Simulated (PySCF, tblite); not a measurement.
# Methane, difluoro- (CH2F2): isotopologues and vibrational averages

How do isotopes change the rotational constants and shieldings of Methane, difluoro- (CH2F2) (`FCF`)?

Computed with tblite 0.8.0 (tight binding) and PySCF 2.14.0 (DFT, with response routines of our own); each step states its level. Atoms count from 0 throughout.

**Experimental background.**

Difluoromethane is a near-prolate asymmetric top, and its rotational constants are A = 1.639, B = 0.354 and C = 0.309 cm⁻¹ [4]. Compiled values of the gas-phase electric dipole moment are 1.97 D [8], 1.978 D [9] and 6.54 × 10⁻³⁰ C m [7]; the last is an older value and, once converted, slightly below the other two.

Three ground-state vibrational wavenumbers come from an older compilation: 1508 cm⁻¹ for the CH₂ deformation ν₂, 1079 cm⁻¹ for the C–F stretch ν₃ and 532 cm⁻¹ for the CF₂ deformation ν₄ [12]. The ν₃ value is unusual, since this fundamental is normally placed near 1110 cm⁻¹.

The standard enthalpy of formation of the gas is given as −452.2 kJ/mol [5] and −452.3 kJ/mol [6]. An older compiled value, −106.3 kcal/mol [2], is less negative by about 7 kJ/mol. The atomization enthalpy of 420.1 kcal/mol [2] probably rests on that older value and would then be slightly too low. A static calculation leaves out the zero-point energy, roughly 20 kcal/mol, and so gives a larger atomization energy than the measured enthalpy.

The first ionisation energy is 12.71 eV [10]. Dissociative photoionization to CHF₂⁺ and a hydrogen atom has a 0 K onset of 13.060 ± 0.015 eV [1]. The C 1s binding energy, from X-ray photoelectron spectroscopy of the gas, is 296.4 ± 0.2 eV [3].

In the vacuum-ultraviolet absorption spectrum, the first band is centred on 9.28 eV, a value quoted from earlier work that compared absorption with fluorescence [11]. The second band, recorded with synchrotron radiation on commercial gas at room temperature, is most intense at 10.285 eV, above its apparent onset; it is assigned to a Rydberg state with n = 3, whereas the first band is described as largely valence in character [11]. In a reanalysed earlier spectrum, a peak at 11.732 eV is assigned, with the help of a calculation, to the 3¹B₁ valence state, which accounts for some of the peaks in the third band but not for its whole range [11]. The most intense band of the spectrum, also from earlier data, is about 2 eV wide with a broad maximum near 15.7 eV; it overlaps the band before it and is held to contain both valence and Rydberg states, so the maximum is not the energy of a single transition [11].

Sources

[1] a printed reference work, on dissociative photoionization thermochemistry of fluorinated ethenes
[2] a printed reference work, on atomization energies and formation heats of organic molecules
[3] a printed reference work, on core-level binding energies of small gas molecules
[4] a printed reference work, on rotational constants, vibrational frequencies and rotation barriers of molecules
[5] a printed reference work, on standard thermodynamic properties of carbon compounds
[6] a printed reference work, on standard thermodynamic properties of chemical substances
[7] a printed reference work, on molecular polarisabilities and hyperpolarisabilities of small molecules
[8] a printed reference work, on gas-phase electric dipole moments of small molecules
[9] a printed reference work, on electric dipole moments of small molecules
[10] a printed reference work, on gas-phase proton affinities and ionisation energies
[11] "The valence and Rydberg states of difluoromethane: A combined experimental vacuum ultraviolet spectrum absorption and theoretical study by ab initio configuration interaction and density functional computations" (2023, arXiv:2307.13354)
[12] a printed reference work, on photoelectron spectra of fluoromethanes and halogenated ethane

The runs below aren't set against these values.

## (1) The molecule as given

5 atoms, charge 0, multiplicity 1; geometry from: force field or distance geometry start.

Bonds of the start (Å): C1–F2 1.35, C1–H3 1.12, C1–H4 1.04, F0–C1 1.43.

## (2) GFN2-xTB relaxation, lowest of a short conformer search

The job: settings as JSON, then the geometry in Å.

```
{"job": {"xc": "GFN2-xTB", "basis": "xTB", "kind": "relax"}, "charge": 0, "multiplicity": 1}
F      1.195100    -0.671500    -0.093800
C     -0.021100     0.085200    -0.056700
F     -1.017900    -0.828400    -0.073100
H     -0.047300     0.597400     0.934600
H     -0.074200     0.828700    -0.779600
```

Run with:

```
$ OMP_NUM_THREADS=1 python ens_run.py task.json out
```

The driver reads the study from task.json and runs its stages one after another.

Standard output:

```text
step      E/eV     max force
  0    -343.08018    3.810
  1    -343.26532    0.962
  2    -343.29457    0.683
  3    -343.31606    0.502
  4    -343.32699    0.301
  5    -343.33120    0.158
  6    -343.33223    0.087
  7    -343.33261    0.058
  8    -343.33284    0.049
  9    -343.33294    0.025
 10    -343.33297    0.008
 11    -343.33297    0.002
```

Gain 0.253 eV; displacement 0.06 Å root mean square.

## (3) Tight optimisation and Hessian

The job: settings as JSON, then the geometry in Å.

```
{"job": {"xc": "B3LYP", "basis": "pcSseg-2", "grid": 2, "temperatures": [500, 700], "kind": "geom"}, "charge": 0, "multiplicity": 1}
F      1.151729    -0.611651    -0.105946
C      0.000735     0.075067    -0.004956
F     -1.017651    -0.797887    -0.092218
H     -0.035062     0.564320     0.978129
H     -0.065263     0.781561    -0.843749
```

Standard output:

```text
step   0  E = -6506.1314894 eV  max force = 0.92166
step   1  E = -6506.1476322 eV  max force = 0.07725
step   2  E = -6506.1477902 eV  max force = 0.00513
step   3  E = -6506.1477908 eV  max force = 0.00090
step   4  E = -6506.1477908 eV  max force = 0.00090
step   5  E = -6506.1477908 eV  max force = 0.00076
harmonic wavenumbers (cm-1): 523.5 1068.3 1105.9 1181.5 1269.7 1457.6 1530.9 3050.9 3120.9
```

Wall time 2 min (1 thread of Arm Neoverse V2, shared host); peak memory 0.55 GiB.

## (4) Displacements along the modes, parent

The job: settings as JSON, then the geometry in Å.

```
{"job": {"xc": "B3LYP", "basis": "pcSseg-2", "grid": 2, "temperatures": [500, 700], "kind": "vib", "mass_numbers": [19, 12, 19, 1, 1]}, "charge": 0, "multiplicity": 1}
F      1.169137    -0.611870    -0.106198
C      0.000234     0.080488    -0.004315
F     -1.034747    -0.801046    -0.092344
H     -0.035021     0.564076     0.971361
H     -0.065116     0.779762    -0.837244
```

Standard output:

```text
mode    cm-1    km/mol   phi_rrr   E(+)/cm-1  E(-)/cm-1
  1    523.49     4.69      80.0      97.21      91.45
  2   1068.34   265.97      -2.9     192.62     192.93
  3   1105.88   105.46     212.5     206.84     191.54
  4   1181.51    17.89       0.0     213.30     213.29
  5   1269.73     0.00       0.0     229.70     228.53
  6   1457.63    16.48      -0.4     262.95     262.61
  7   1530.87     0.62     116.5     279.96     271.56
  8   3050.85    43.75    1352.8     600.59     503.37
  9   3120.93    35.89       0.8     564.98     564.92
```

Run time: 92 s. Hardware: 1 thread of Arm Neoverse V2, shared host; peak memory 0.55 GiB.

## (5) Displacements along the modes, 2H at atom 3

The job: settings as JSON, then the geometry in Å.

```
{"job": {"xc": "B3LYP", "basis": "pcSseg-2", "grid": 2, "temperatures": [500, 700], "kind": "vib", "mass_numbers": [19, 12, 19, 2, 1]}, "charge": 0, "multiplicity": 1}
F      1.169137    -0.611870    -0.106198
C      0.000234     0.080488    -0.004315
F     -1.034747    -0.801046    -0.092344
H     -0.035021     0.564076     0.971361
H     -0.065116     0.779762    -0.837244
```

Standard output:

```text
mode    cm-1    km/mol   phi_rrr   E(+)/cm-1  E(-)/cm-1
  1    520.11     4.85      79.2      96.57      90.87
  2    957.57    25.03      -0.7     172.97     172.15
  3    990.52    24.25      78.6     181.28     175.62
  4   1085.05   240.30       1.1     195.91     195.45
  5   1111.56    92.68     185.1     206.85     193.52
  6   1386.70    17.18       0.4     250.25     250.56
  7   1393.77     3.20      48.7     253.24     249.73
  8   2268.16    36.48   -1243.9     366.83     456.14
  9   3088.26    39.52   -1989.6     490.59     633.29
```

Wall time 93 s (1 thread of Arm Neoverse V2, shared host); peak memory 0.55 GiB.

## (6) Displacements along the modes, 13C at atom 1

The job: settings as JSON, then the geometry in Å.

```
{"job": {"xc": "B3LYP", "basis": "pcSseg-2", "grid": 2, "temperatures": [500, 700], "kind": "vib", "mass_numbers": [19, 13, 19, 1, 1]}, "charge": 0, "multiplicity": 1}
F      1.169137    -0.611870    -0.106198
C      0.000234     0.080488    -0.004315
F     -1.034747    -0.801046    -0.092344
H     -0.035021     0.564076     0.971361
H     -0.065116     0.779762    -0.837244
```

Standard output:

```text
mode    cm-1    km/mol   phi_rrr   E(+)/cm-1  E(-)/cm-1
  1    520.84     4.91      79.0      96.70      91.01
  2   1043.55   255.54      -2.6     188.17     188.44
  3   1083.18   100.46     210.2     202.67     187.55
  4   1167.84    16.72       0.0     210.86     210.86
  5   1269.73     0.00      -0.0     229.69     228.53
  6   1451.32    11.17      -0.4     261.80     261.46
  7   1526.09     0.19     115.3     279.05     270.74
  8   3045.78    41.59    1348.8     599.53     502.58
  9   3107.79    34.03       0.8     562.59     562.54
```

It took 92 s on 1 thread of Arm Neoverse V2, shared host; peak memory 0.55 GiB.

## (7) Displacements along the modes, 13C at atom 1, 2H at atom 3

The job: settings as JSON, then the geometry in Å.

```
{"job": {"xc": "B3LYP", "basis": "pcSseg-2", "grid": 2, "temperatures": [500, 700], "kind": "vib", "mass_numbers": [19, 13, 19, 2, 1]}, "charge": 0, "multiplicity": 1}
F      1.169137    -0.611870    -0.106198
C      0.000234     0.080488    -0.004315
F     -1.034747    -0.801046    -0.092344
H     -0.035021     0.564076     0.971361
H     -0.065116     0.779762    -0.837244
```

Standard output:

```text
mode    cm-1    km/mol   phi_rrr   E(+)/cm-1  E(-)/cm-1
  1    517.59     5.06      78.3      96.08      90.45
  2    956.80    30.54      -0.7     172.81     172.00
  3    979.98    22.95      78.2     179.38     173.75
  4   1059.86   225.00       0.8     191.37     190.91
  5   1088.16    89.00     183.9     202.60     189.36
  6   1381.20    11.19      -1.1     249.54     249.27
  7   1387.74     2.30      45.9     252.06     248.74
  8   2254.63    33.55   -1235.9     364.66     453.39
  9   3078.66    37.57   -1981.0     489.13     631.22
```

Run time: 92 s. Hardware: 1 thread of Arm Neoverse V2, shared host; peak memory 0.55 GiB.

## (8) Displacements along the modes, 2H at atom 3, 2H at atom 4

The job: settings as JSON, then the geometry in Å.

```
{"job": {"xc": "B3LYP", "basis": "pcSseg-2", "grid": 2, "temperatures": [500, 700], "kind": "vib", "mass_numbers": [19, 12, 19, 2, 2]}, "charge": 0, "multiplicity": 1}
F      1.169137    -0.611870    -0.106198
C      0.000234     0.080488    -0.004315
F     -1.034747    -0.801046    -0.092344
H     -0.035021     0.564076     0.971361
H     -0.065116     0.779762    -0.837244
```

Standard output:

```text
mode    cm-1    km/mol   phi_rrr   E(+)/cm-1  E(-)/cm-1
  1    516.54     4.95      78.6      95.90      90.25
  2    913.62     0.00       0.3     164.25     165.13
  3    960.11    18.40      -0.2     172.99     173.00
  4    997.81   106.33      -0.4     179.59     179.84
  5   1030.28    51.47      92.6     188.81     182.15
  6   1151.29   176.03      -2.0     207.54     207.51
  7   1172.44    45.46    -104.1     207.39     214.89
  8   2209.88    40.23     826.9     428.96     369.50
  9   2330.36    32.04      -0.6     421.14     421.18
```

Run time: 93 s. Hardware: 1 thread of Arm Neoverse V2, shared host; peak memory 0.55 GiB.

## (9) Vibrational averages by isotopologue

The job: settings as JSON, then the geometry in Å.

```
{"job": {"xc": "B3LYP", "basis": "pcSseg-2", "grid": 2, "temperatures": [500, 700], "kind": "iso"}, "charge": 0, "multiplicity": 1}
F      1.169137    -0.611870    -0.106198
C      0.000234     0.080488    -0.004315
F     -1.034747    -0.801046    -0.092344
H     -0.035021     0.564076     0.971361
H     -0.065116     0.779762    -0.837244
```

Standard output:

```text
parent
  Be/MHz 49332.747 10495.359 9179.952
  B0/MHz 48819.394 10434.371 9110.815
  ZPE/cm-1 7154.6
  <sigma>(0 K)/ppm 309.147 56.350 309.153 25.216 25.216
2H at atom 3
  Be/MHz 40815.584 10350.098 8942.486
  B0/MHz 40419.787 10287.602 8875.407
  ZPE/cm-1 6400.8
  <sigma>(0 K)/ppm 309.985 56.704 309.990 25.347 25.231
13C at atom 1
  Be/MHz 47899.879 10495.359 9129.136
  B0/MHz 47415.048 10435.789 9061.24
  ZPE/cm-1 7108.1
  <sigma>(0 K)/ppm 309.285 56.389 309.291 25.219 25.219
13C at atom 1, 2H at atom 3
  Be/MHz 39902.869 10348.455 8899.109
  B0/MHz 39524.965 10287.317 8833.242
  ZPE/cm-1 6352.3
  <sigma>(0 K)/ppm 310.124 56.744 310.128 25.351 25.235
2H at atom 3, 2H at atom 4
  Be/MHz 34848.22 10143.636 8767.729
  B0/MHz 34526.89 10079.626 8701.897
  ZPE/cm-1 5641.2
  <sigma>(0 K)/ppm 310.857 57.070 310.861 25.366 25.366
```

Hardware: 1 thread of Arm Neoverse V2, shared host; peak memory 0.55 GiB.

Rotational constants (MHz) at equilibrium and in the ground state:

```tsv
isotopologue	Be	B0	zero-point change (cm⁻¹)
parent	49332.7, 10495.4, 9180.0	48819.4, 10434.4, 9110.8	0.0
2H at atom 3	40815.6, 10350.1, 8942.5	40419.8, 10287.6, 8875.4	-753.8
13C at atom 1	47899.9, 10495.4, 9129.1	47415.0, 10435.8, 9061.2	-46.6
13C at atom 1, 2H at atom 3	39902.9, 10348.5, 8899.1	39525.0, 10287.3, 8833.2	-802.3
2H at atom 3, 2H at atom 4	34848.2, 10143.6, 8767.7	34526.9, 10079.6, 8701.9	-1513.5
```

Shieldings of the first species (ppm): at equilibrium, the vibrational parts at 0 K, and the averages:

```tsv
atom	equilibrium	anharmonic	harmonic	0 K	500 K	700 K
F0	321.27	-4.28	-7.84	309.15	307.66	306.06
C1	60.69	-2.36	-1.97	56.35	55.80	55.28
F2	321.27	-4.28	-7.84	309.15	307.66	306.07
H3	25.83	-0.26	-0.36	25.22	25.19	25.14
H4	25.83	-0.26	-0.36	25.22	25.19	25.14
```

Isotope effects on the shieldings at 0 K (ppb; positive means more shielded):

```tsv
atom	2H at atom 3	13C at atom 1	13C at atom 1, 2H at atom 3	2H at atom 3, 2H at atom 4
F0	838	138	976	1710
C1	354	39	394	720
F2	837	138	976	1708
H3	131	3	134	150
H4	15	3	18	150
```

## (10) Summary of results

```
                  quantity                         value
               point group                           C2v
   B0 of the first species  48819.4, 10434.4, 9110.8 MHz
         zero-point energy                     7155 cm⁻¹
zero-point change of σ(F0)                    -12.12 ppm
```

In words: Zero-point motion changes the shielding of F0, F2 most, by -12.12 ppm. The largest secondary isotope effect is 1710 ppb on F0, 2 bonds from the change (2H at atom 3, 2H at atom 4).
